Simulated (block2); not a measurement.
# SF2 (sulfur difluoride): DMRG/STO-6G

What is the vertical ionisation energy of SF2 (sulfur difluoride) at DMRG/STO-6G? The job is set up through a Python script.

The results are computed with block2 0.5.4.

3 further runs of the same task are left out: 3 set aside as unsound or not needed.

**What is known from experiment.**

Sulfur difluoride (SF$_2$), free molecule

Sulfur difluoride is a bent triatomic molecule with a singlet ground state, $\tilde{X}\,^1A_1$ [5]. The data below refer to the gas, except for one set of vibrational frequencies measured in a matrix.

Microwave spectroscopy gives an S–F bond length of $1.5921$ Å and an F–S–F angle of $98.20^\circ$, as compiled in a reference work [2]. A second compilation lists $158.8$ pm and $98^\circ$ [1]. The two lengths differ by about $0.4$ pm, while the angles agree to the nearest degree.

The electric dipole moment is tabulated as $3.50 \times 10^{-30}$ C m [3] and as $1.05$ D [4], which are the same value to the precision quoted.

For the vibrational fundamentals of the ground state, a compilation of gas-phase spectroscopy gives $840$ cm$^{-1}$ for the symmetric stretch $\nu_1$, $357$ cm$^{-1}$ for the bend $\nu_2$ and $809$ cm$^{-1}$ for the antisymmetric stretch $\nu_3$ [7]. Later high-resolution work on the gas places $\nu_3$ a few wavenumbers higher. Compiled values for the matrix-isolated molecule are $825.4$, $357.5$ and $799.2$ cm$^{-1}$ in the same order [6]. The matrix values of the two stretches are thus lower by about $15$ and $10$ cm$^{-1}$, whereas the bend is almost unchanged. Anharmonicity puts the observed stretching fundamentals below the corresponding harmonic frequencies, by roughly $10$ cm$^{-1}$.

Three $5p$ Rydberg states have been observed by mass-selective (3+1) resonance-enhanced multiphoton ionization of $^{32}$SF$_2$, made by a pulsed discharge through SF$_6$ and argon in a molecular beam [5]. Their 0–0 band origins, given as three-photon energies above the vibrationless level of the ground state, are $71837$ cm$^{-1}$ for $\tilde{K}(5p_1)$, $72134$ cm$^{-1}$ for $\tilde{L}(5p_2)$ and $72336$ cm$^{-1}$ for $\tilde{M}(5p_3)$ [5]. These are energies between vibrational levels, and neither vertical excitation energies nor maxima of one-photon absorption. The symmetric S–F stretch, read from the band intervals of each progression, is $915$ cm$^{-1}$ in $\tilde{K}$, $912$ cm$^{-1}$ in $\tilde{L}$ and $926$ cm$^{-1}$ in $\tilde{M}$ [5]. These three frequencies describe the excited states and are to be compared with calculations on those states, not on the ground state.

Sources

[1] a printed reference work, on bonding and geometry of period 3 fluorides
[2] a printed reference work, on gas-phase molecular structures of inorganic molecules
[3] a printed reference work, on dipole and quadrupole moments of gas molecules
[4] a printed reference work, on electric dipole moments of small molecules
[5] "Observation of the 5p Rydberg states of sulfur difluoride radical by resonance-enhanced multiphoton ionization spectroscopy" (2008, arXiv:0808.1200)
[6] a printed reference work, on vibrational frequencies of triatomic metal halide molecules
[7] a printed reference work, on vibrational frequencies of triatomic metal halides

The runs below aren't set against these values.

### 1 The structure to begin with

The species is SF2 (3 atoms), meant as a singlet with charge 0. As SMILES, `FSF`. Geometry: relaxed at PBE0-D4/def2-TZVP.

Bond lengths: F1–S2 1.590 Å, S2–F3 1.590 Å. Angles: F1–S2–F3 98.6°.

### 2 The energy at DMRG/STO-6G

The input, dmrg.py:

```python
import numpy as np
from pyscf import cc, dft, gto, mcscf, mp, scf
from pyblock2._pyscf.ao2mo import integrals as itg
from pyblock2.driver.core import DMRGDriver, SymmetryTypes

geom = """
F      0.440140     1.116450     0.365400
S     -0.601990     0.126530    -0.315250
F      0.161840    -1.242970    -0.050150
"""
mol = gto.M(
    atom=geom,
    basis="sto-6g",
    verbose=3,
)
print("basis functions: %d" % (mol.nao))
mf = scf.RHF(mol)
mf.conv_tol = 1e-10
mf.max_cycle = 200
mf.kernel()
if not mf.converged:
    mf = mf.newton().run(mf.mo_coeff, mf.mo_occ)
print(f"SCF energy: {mf.e_tot:.10f}")
ref = mf
pt = mp.MP2(ref, frozen=7).run()
mycc = cc.CCSD(ref, frozen=7)
mycc.max_cycle = 150
mycc.kernel()
print("E(MP2): %.10f" % (pt.e_tot))
if mycc.converged:
    print("CCSD total energy: %.10f" % (mycc.e_tot))
    print("E(CCSD(T)): %.10f" % (mycc.e_tot + mycc.ccsd_t()))
    print(f"T1 diagnostic: {mycc.get_t1_diagnostic():.4f}")
ks = dft.RKS(mol, xc="revpbe").set(conv_tol=1e-9, verbose=3).run()
if ks.converged:
    print("E(revPBE): %.8f" % (ks.e_tot))
ks = dft.RKS(mol, xc="lda,vwn5").set(conv_tol=1e-9, verbose=3).run()
if ks.converged:
    print(f"E(SVWN5): {ks.e_tot:.8f}")
ks = dft.RKS(mol, xc="tpss").set(conv_tol=1e-9, verbose=3).run()
if ks.converged:
    print(f"E(TPSS): {ks.e_tot:.8f}")
ks = dft.RKS(mol, xc="blyp").set(conv_tol=1e-9, verbose=3).run()
if ks.converged:
    print(f"E(BLYP): {ks.e_tot:.8f}")
ks = dft.RKS(mol, xc="m062x").set(conv_tol=1e-9, verbose=3).run()
if ks.converged:
    print("E(M06-2X): %.8f" % (ks.e_tot))
occ_no, mo = mcscf.addons.make_natural_orbitals(mp.MP2(mf, frozen=7).run())
mf.mo_coeff = mo
ncas, n_elec, spin, ecore, h1e, g2e, orb_sym = itg.get_rhf_integrals(mf, ncore=7, ncas=12, pg_symm=False, g2e_symm=1)
drv = DMRGDriver(scratch="./tmp", symm_type=SymmetryTypes.SU2, stack_mem=1500 << 20, n_threads=1)
idx = drv.orbital_reordering(h1e, g2e, method="fiedler")
print("orbital order:", idx.tolist())
h1e = h1e[np.ix_(idx, idx)]
g2e = g2e[np.ix_(idx, idx, idx, idx)]
orb_sym = np.array(orb_sym)[idx]
drv.initialize_system(n_sites=ncas, n_elec=n_elec, spin=spin, orb_sym=orb_sym)
mpo = drv.get_qc_mpo(h1e=h1e, g2e=g2e, ecore=ecore, iprint=0)
occs = np.array([1.8] * 10 + [0.2] * 2)[idx]
mps = drv.get_random_mps(tag="GS", bond_dim=25, nroots=1, occs=occs)
bond_dims = [25] * 3 + [50] * 2 + [100] * 3
noises = [0.0001] * 3 + [0.0001] * 2 + [1e-05] * 3 + [0]
thrds = [1e-08] * 8
e = drv.dmrg(mpo, mps, n_sweeps=14, tol=1e-06, bond_dims=bond_dims, noises=noises, thrds=thrds, iprint=1)
ms, dws, es = drv.get_dmrg_results()
print("DW: %.3e" % (dws[-1]))
print("total energy: %.10f" % (e))
dm1 = drv.get_1pdm(mps)
print("occupation numbers:", np.round(np.linalg.eigvalsh(dm1)[::-1], 5).tolist())
c_act = mf.mo_coeff[:, 7:19][:, idx]
dm_ao = c_act @ dm1 @ c_act.T + 2 * mf.mo_coeff[:, :7] @ mf.mo_coeff[:, :7].T
print("dipole / D:", np.round(scf.hf.dip_moment(mol, dm_ao, verbose=0), 4).tolist())
print(f"largest bipartite entropy: {max(drv.get_bipartite_entanglement(mps)):.4f}")
csf, coef = drv.get_csf_coefficients(mps, cutoff=0.05, iprint=1)
print(f"leading coefficient squared: {np.max(np.abs(coef)) ** 2:.4f}")
ci = mcscf.CASCI(mf, 12, (10, 10))
ci.fix_spin_(ss=0)
ci.fcisolver.conv_tol = 1e-10
ci.fcisolver.max_cycle = 200
ci.kernel()
print(f"E(FCI): {ci.e_tot:.10f}")
```

Launch:

```console
$ python dmrg.py
```

Standard output:

```text
basis functions: 19
converged SCF energy = -594.011994123858
SCF energy: -594.0119941239
E(RMP2) = -594.066666950494  E_corr = -0.0546728266354304
E(SCS-RMP2) = -594.074337338157  E_corr = -0.0623432142990266
E(CCSD) = -594.0877219493638  E_corr = -0.07572782550564677
E(MP2): -594.0666669505
CCSD total energy: -594.0877219494
CCSD(T) correction = -0.00153411035363725
E(CCSD(T)): -594.0892560597
T1 diagnostic: 0.0097
converged SCF energy = -595.216450773735
E(revPBE): -595.21645077
converged SCF energy = -592.615078532056
E(SVWN5): -592.61507853
converged SCF energy = -595.403112358204
E(TPSS): -595.40311236
converged SCF energy = -595.260640975957
E(BLYP): -595.26064098
converged SCF energy = -595.26859409386
E(M06-2X): -595.26859409
E(RMP2) = -594.066666950494  E_corr = -0.0546728266354304
E(SCS-RMP2) = -594.074337338157  E_corr = -0.0623432142990266
orbital order: [9, 10, 8, 11, 6, 3, 2, 5, 7, 1, 0, 4]

Sweep =    0 | Direction =  forward | Bond dimension =   25 | Noise =  1.00e-04 | Dav threshold =  1.00e-08
Time elapsed =      0.101 | E =    -594.0804929236 | DW = 1.36251e-07

Sweep =    1 | Direction = backward | Bond dimension =   25 | Noise =  1.00e-04 | Dav threshold =  1.00e-08
Time elapsed =      0.249 | E =    -594.0894943606 | DE = -9.00e-03 | DW = 4.19039e-07

Sweep =    2 | Direction =  forward | Bond dimension =   25 | Noise =  1.00e-04 | Dav threshold =  1.00e-08
Time elapsed =      0.398 | E =    -594.0899810407 | DE = -4.87e-04 | DW = 7.86595e-07

Sweep =    3 | Direction = backward | Bond dimension =   50 | Noise =  1.00e-04 | Dav threshold =  1.00e-08
Time elapsed =      0.604 | E =    -594.0899898664 | DE = -8.83e-06 | DW = 1.18686e-08

Sweep =    4 | Direction =  forward | Bond dimension =   50 | Noise =  1.00e-04 | Dav threshold =  1.00e-08
Time elapsed =      0.856 | E =    -594.0899900219 | DE = -1.56e-07 | DW = 6.07843e-09

Sweep =    5 | Direction = backward | Bond dimension =  100 | Noise =  1.00e-05 | Dav threshold =  1.00e-08
Time elapsed =      1.191 | E =    -594.0899900219 | DE = -7.11e-14 | DW = 5.29250e-15

Sweep =    6 | Direction =  forward | Bond dimension =  100 | Noise =  1.00e-05 | Dav threshold =  1.00e-08
Time elapsed =      1.637 | E =    -594.0899900219 | DE = -2.56e-13 | DW = 2.65287e-17

Sweep =    7 | Direction = backward | Bond dimension =  100 | Noise =  1.00e-05 | Dav threshold =  1.00e-08
Time elapsed =      2.049 | E =    -594.0899900219 | DE = 0.00e+00 | DW = 5.34066e-15

Sweep =    8 | Direction =  forward | Bond dimension =  100 | Noise =  0.00e+00 | Dav threshold =  1.00e-07
Time elapsed =      2.357 | E =    -594.0899900219 | DE = 1.85e-13 | DW = 2.72301e-20

DW: 2.723e-20
total energy: -594.0899900219
occupation numbers: [1.99973, 1.99956, 1.9995, 1.99947, 1.9972, 1.99631, 1.99389, 1.99368, 1.95013, 1.94919, 0.06116, 0.06018]
dipole / D: [-0.4641, 0.0976, -0.243]
largest bipartite entropy: 0.2742
mps center changed (temporarily)
DTRIE T =      0.001
Number of CSF =          7 (cutoff =      0.05)
Sum of weights of included CSF =    0.980464713215736

CSF          0 202022222222  =   -0.968030864568706
CSF          1 ++--22222222  =   -0.125838312216265
CSF          2 200222222222  =    0.079017644337570
CSF          3 022022222222  =    0.078545318606002
CSF          4 220022222222  =    0.073615871744355
CSF          5 002222222222  =    0.072480242112551
CSF          6 +-+-22222222  =   -0.066782036324970
leading coefficient squared: 0.9371
CASCI E = -594.089990026410  E(CI) = -95.5096398965321  S^2 = 0.0000000
E(FCI): -594.0899900264
```

It took 8.7 s on 1 thread of Intel Xeon Platinum 8488C (Sapphire Rapids), shared host; peak memory 0.32 GiB.

### 3 The doublet cation: a single-point energy at DMRG/STO-6G

The input, dmrg.py:

```python
import numpy as np
from pyscf import cc, dft, gto, mcscf, mp, scf
from pyblock2._pyscf.ao2mo import integrals as itg
from pyblock2.driver.core import DMRGDriver, SymmetryTypes

mol = gto.M(atom="""
F      0.83174406     2.10978473     0.69050593
S     -1.13759623     0.23910705    -0.59573616
F      0.30583328    -2.34887288    -0.09476977
""", basis="sto-6g", unit="bohr", charge=1, spin=1, verbose=3)
print("basis functions         : %d" % (mol.nao))
mf = scf.ROHF(mol)
mf.conv_tol = 1e-10
mf.max_cycle = 200
mf.kernel()
if not mf.converged:
    mf = mf.newton().run(mf.mo_coeff, mf.mo_occ)
print(f"E(SCF)                  : {mf.e_tot:.10f}")
ref = scf.UHF(mol).run(mf.make_rdm1(), conv_tol=1e-10)
pt = mp.MP2(ref, frozen=7).run()
mycc = cc.CCSD(ref, frozen=7)
mycc.max_cycle = 150
mycc.kernel()
print("MP2 total energy        : %.10f" % (pt.e_tot))
if mycc.converged:
    print(f"CCSD total energy       : {mycc.e_tot:.10f}")
    print("E(CCSD(T))              : %.10f" % (mycc.e_tot + mycc.ccsd_t()))
ks = dft.UKS(mol, xc="revpbe").set(conv_tol=1e-9, verbose=3).run(mf.make_rdm1())
if ks.converged:
    print(f"E(revPBE)               : {ks.e_tot:.8f}")
ks = dft.UKS(mol, xc="lda,vwn5").set(conv_tol=1e-9, verbose=3).run(mf.make_rdm1())
if ks.converged:
    print("E(SVWN5)                : %.8f" % (ks.e_tot))
ks = dft.UKS(mol, xc="tpss").set(conv_tol=1e-9, verbose=3).run(mf.make_rdm1())
if ks.converged:
    print(f"E(TPSS)                 : {ks.e_tot:.8f}")
ks = dft.UKS(mol, xc="blyp").set(conv_tol=1e-9, verbose=3).run(mf.make_rdm1())
if ks.converged:
    print("E(BLYP)                 : %.8f" % (ks.e_tot))
ks = dft.UKS(mol, xc="m062x").set(conv_tol=1e-9, verbose=3).run(mf.make_rdm1())
if ks.converged:
    print("E(M06-2X)               : %.8f" % (ks.e_tot))
occ_no, mo = mcscf.addons.make_natural_orbitals(mp.MP2(mf.to_uhf(), frozen=7).run())
mf.mo_coeff = mo
ncas, n_elec, spin, ecore, h1e, g2e, orb_sym = itg.get_rhf_integrals(mf, ncore=7, ncas=12, pg_symm=False, g2e_symm=1)
driver = DMRGDriver(scratch="./tmp", symm_type=SymmetryTypes.SU2, stack_mem=1500 << 20, n_threads=1)
idx = driver.orbital_reordering(h1e, g2e, method="gaopt")
print("orbital order:", idx.tolist())
h1e = h1e[np.ix_(idx, idx)]
g2e = g2e[np.ix_(idx, idx, idx, idx)]
orb_sym = np.array(orb_sym)[idx]
driver.initialize_system(n_sites=ncas, n_elec=n_elec, spin=spin, orb_sym=orb_sym)
mpo = driver.get_qc_mpo(h1e=h1e, g2e=g2e, ecore=ecore, iprint=0)
occs = np.array([1.9] * 9 + [1.0] * 1 + [0.1] * 2)[idx]
ket = driver.get_random_mps(tag="GS", bond_dim=50, nroots=1, occs=occs)
bond_dims = [50] * 4 + [75] * 2 + [100] * 4
noises = [0.0001] * 4 + [0.0001] * 2 + [1e-05] * 4 + [0]
thrds = [1e-08] * 10
e = driver.dmrg(mpo, ket, n_sweeps=16, tol=1e-06, bond_dims=bond_dims, noises=noises, thrds=thrds, iprint=1)
ms, dws, es = driver.get_dmrg_results()
print("max discarded weight    : %.3e" % (dws[-1]))
print(f"final energy            : {e:.10f}")
dm1 = driver.get_1pdm(ket)
print("natural occupations     :", np.round(np.linalg.eigvalsh(dm1)[::-1], 5).tolist())
c_act = mf.mo_coeff[:, 7:19][:, idx]
dm_ao = c_act @ dm1 @ c_act.T + 2 * mf.mo_coeff[:, :7] @ mf.mo_coeff[:, :7].T
print("dipole / D              :", np.round(scf.hf.dip_moment(mol, dm_ao, verbose=0), 4).tolist())
print("max block entropy       : %.4f" % (max(driver.get_bipartite_entanglement(ket))))
ci = mcscf.CASCI(mf, 12, (10, 9))
ci.fix_spin_(ss=0.75)
ci.fcisolver.conv_tol = 1e-10
ci.fcisolver.max_cycle = 200
ci.kernel()
print("E(FCI)                  : %.10f" % (ci.e_tot))
```

Launch:

```console
$ python dmrg.py
```

Standard output:

```text
basis functions         : 19
converged SCF energy = -593.746441637598
[... 5 lines left out ...]
MP2 total energy        : -593.8295505726
[... 3 lines left out ...]
converged SCF energy = -594.991399886935  <S^2> = 0.75017651  2S+1 = 2.0001765
[... 3 lines left out ...]
converged SCF energy = -595.17062163032  <S^2> = 0.75028297  2S+1 = 2.000283
[... 3 lines left out ...]
converged SCF energy = -594.998140216392  <S^2> = 0.75101345  2S+1 = 2.0010132
[... 26 lines left out ...]
Sweep =    7 | Direction = backward | Bond dimension =  100 | Noise =  1.00e-05 | Dav threshold =  1.00e-08
Time elapsed =      3.480 | E =    -593.8708062387 | DE = -6.91e-09 | DW = 2.12265e-09

Sweep =    8 | Direction =  forward | Bond dimension =  100 | Noise =  1.00e-05 | Dav threshold =  1.00e-08
Time elapsed =      4.530 | E =    -593.8708062385 | DE = 1.71e-10 | DW = 4.32736e-09

Sweep =    9 | Direction = backward | Bond dimension =  100 | Noise =  1.00e-05 | Dav threshold =  1.00e-08
Time elapsed =      5.195 | E =    -593.8708062388 | DE = -2.51e-10 | DW = 2.11316e-09

Sweep =   10 | Direction =  forward | Bond dimension =  100 | Noise =  0.00e+00 | Dav threshold =  1.00e-07
Time elapsed =      5.765 | E =    -593.8708062384 | DE = 3.71e-10 | DW = 7.39500e-20

max discarded weight    : 7.395e-20
final energy            : -593.8708062384
natural occupations     : [1.99931, 1.99912, 1.99499, 1.98999, 1.98964, 1.97705, 1.96915, 1.93018, 1.92893, 1.0521, 0.08496, 0.08457]
dipole / D              : [-1.6605, 0.349, -0.8696]
max block entropy       : 0.5660
CASCI E = -593.870806240711  E(CI) = -95.2873534758802  S^2 = 0.7500000
E(FCI)                  : -593.8708062407
```

It took 22 s on 1 thread of Intel Xeon Platinum 8488C (Sapphire Rapids), shared host; peak memory 0.32 GiB.

### 4 Results

At DMRG/STO-6G, 7 core orbitals frozen:

| quantity | value |
| --- | --- |
| run 1, DMRG/STO-6G: total energy | -594.08999 Eh |
| run 1, DMRG/STO-6G: dipole moment (of the density that the program reports) | 0.53 D |
| run 1, DMRG/STO-6G: T1 diagnostic of the CCSD step | 0.010 |
| doublet cation: total energy | -593.87081 Eh |
| vertical ionisation energy (to the doublet cation) | 5.964 eV |

**Reading.** Removing an electron at fixed nuclei costs 5.96 eV (575 kJ/mol). In a minimal basis such a difference can be off by several eV, whatever the method.
